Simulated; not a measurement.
**CS2: harmonic frequencies at the relaxed geometry in Python**

At which frequencies does CS2 vibrate? Wanted for CS2: harmonic frequencies at the relaxed geometry. SMILES: S=C=S.

All numbers are computed with the Python package of the program. Level of theory: PBE0/cc-pVDZ.

## (1) Starting point

Bond lengths: S1–C2 1.798 Å, C2–S3 1.798 Å. Angles: S1–C2–S3 180.0°.

The script reads cs2.xyz:

```xyz
3

S    -1.79630    0.08560    0.00000
C     0.00000    0.00000    0.00000
S     1.79630   -0.08560    0.00000
```

## (2) The code

The input, freq.py:

```python
"""Harmonic frequencies of CS2 at its relaxed geometry."""

import itertools

import dft as az
from ase.data import atomic_numbers, covalent_radii
import numpy as np

cs2 = az.Crystal.molecule_from_extxyz("cs2.xyz")

base = (
    cs2.calculation()
    .basis(gaussian="cc-pVDZ")
    .functional("PBE0")
)
symbols = [site.symbol for site in cs2.cartesian_sites]
start = np.array([site.position_ang for site in cs2.cartesian_sites], dtype=float)
data = base.relax(force_tolerance=0.003).run().report
end = np.array(data["positions_ang"])

# pairs closer than 1.2 times the sum of covalent radii, before or after
radius = [covalent_radii[atomic_numbers[s]] for s in symbols]
span = lambda where, i, j: np.linalg.norm(where[i] - where[j])
bonded = [(i, j) for i, j in itertools.combinations(range(len(symbols)), 2) if min(span(start, i, j), span(end, i, j)) < 1.2 * (radius[i] + radius[j])]
print("pair        before    after (A)")
for i, j in bonded:
    print(f"{symbols[i]}{i}-{symbols[j]}{j}".ljust(10), f"{span(start, i, j):8.4f} {span(end, i, j):8.4f}")

# same settings at the minimum
minimum = az.Crystal.molecule()
for symbol, place in zip(symbols, end):
    minimum = minimum.atom(symbol, place.tolist())
vibrating = (
    minimum.calculation()
    .basis(gaussian="cc-pVDZ")
    .functional("PBE0")
    .phonons(temperatures=(200, 600, 100))
)
vib = vibrating.run().report["vibrations"]
sums = vib["harmonic_sums"]
modes = [m["omega_inv_cm"] for m in sums["modes_at_gamma"] if m["rigid_motion"] == "no"]
print("frequencies (1/cm):", " ".join(f"{w:.0f}" for w in modes))
print("imaginary modes:", sum(w < 0 for w in modes), " zero-point energy:", round(sums["zero_point_energy_ev"], 4), "eV")
print("T (K)   F_vib (eV)   S_vib (meV/K)   C_vib (meV/K)")
for row in zip(sums["temperatures_k"], sums["vibrational_free_energy_ev"], vib["entropy_ev_per_k"], vib["heat_capacity_ev_per_k"]):
    print(f"{row[0]:6.1f} {row[1]:11.4f} {1000 * row[2]:13.4f} {1000 * row[3]:15.4f}")
```

## (3) Launch

The run is started by

```
python freq.py
```

Q: Predict the main results. Wanted: moves of the relaxation of run 1; energy gained in run 1; last largest force component of run 1; highest frequency; imaginary modes; zero-point energy.

As calculated:

```
                             quantity        value
                        runs compared            2
     moves of the relaxation of run 1            5
               energy gained in run 1     2.044 eV
last largest force component of run 1  0.0002 eV/Å
                    highest frequency    1604 cm⁻¹
                      imaginary modes            0
                    zero-point energy     0.192 eV
```

The relaxed geometry gives a rotational constant B of 0.10791 cm⁻¹ for the commonest isotopes; measured is 0.109 cm⁻¹ (a printed reference work, textbook), a miss of -1.0 %. Ground-state constants hold zero-point motion. Run 1: The relaxation took 5 moves; the largest shift is 0.235 Å. All frequencies are real, so the geometry is a minimum. The values are harmonic; measured fundamentals also hold anharmonic shifts, mostly downward for stretches. The frequencies are harmonic and unscaled, in a modest basis.

**Sources of the measured values.**

Electron diffraction from laser-aligned molecules in a helium-seeded jet, at a rotational temperature near 30 K, gives a C–S distance of $1.53 \pm 0.03$ Å and an S–S distance of $3.11 \pm 0.03$ Å, consistent with the electronic ground state [1]. Twice the first equals the second within the errors, as a linear molecule requires.

Infrared spectroscopy places the antisymmetric stretch of $^{13}\mathrm{CS_2}$, formed in an irradiated ice of $^{13}\mathrm{C}^{18}\mathrm{O}$ and $\mathrm{CS_2}$ at 7 K, at $1468\ \mathrm{cm^{-1}}$ [2]. The heavier carbon alone lowers this mode by roughly $50\ \mathrm{cm^{-1}}$.

Ultraviolet absorption of jet-cooled vapour, quoted from earlier work, gives $392\ \mathrm{cm^{-1}}$ for the symmetric stretch and $426\ \mathrm{cm^{-1}}$ for the bend of the bent excited state $^1B_2(^1\Sigma_u^+)$ [3]. Quantum beats in time-resolved photoelectron imaging give level spacings of $386 \pm 17$ and $424 \pm 17\ \mathrm{cm^{-1}}$ for the same modes [3], in agreement with absorption. An earlier two-photon study put the antisymmetric stretch of this state at $1567\ \mathrm{cm^{-1}}$ [3]. This value needs caution: the same band was not observed in one-photon absorption, and it exceeds the ground-state value although excitation weakens the bonds.

Hard X-ray photoelectron spectroscopy of the gas reaches states with two 1s holes on one atom and an electron promoted to an empty orbital. Relative to the neutral ground state, a peak at about $639.0 \pm 0.7$ eV is essentially C $1s^{-2}(7\sigma_g^*)$, and one at about $5148.0 \pm 0.7$ eV is assigned to S $1s^{-2}(5\pi^*)$, though it may comprise two states [4]. For the sulphur state, relativity raises the energy by far more than the quoted uncertainty.

Sources

[1] "Imaging of Alignment, Deformation and Dissociation of CS2 Molecules using Ultrafast Electron Diffraction" (2014, arXiv:1410.6429)
[2] "Ice origins of OCS and chemistry of CS2-bearing ice mantles" (2024, arXiv:2410.07736)
[3] "Excited-State Dynamics of CS2 Studied by Photoelectron Imaging with a Time Resolution of 22 fs" (2011, doi:10.1002/asia.201100458)
[4] "Cationic double K-hole pre-edge states of CS2 and SF6" (2017, doi:10.1038/s41598-017-13607-6)

A printed reference work, textbook reports, for the gas of CS2: rotational constant 0.109 cm⁻¹.

Timing: 3 timed runs behind this (inputs of 3 atoms) needed 7.1 to 16 s of wall time each, on one thread of Arm Neoverse V2. The hosts were shared, and the program was a development build.
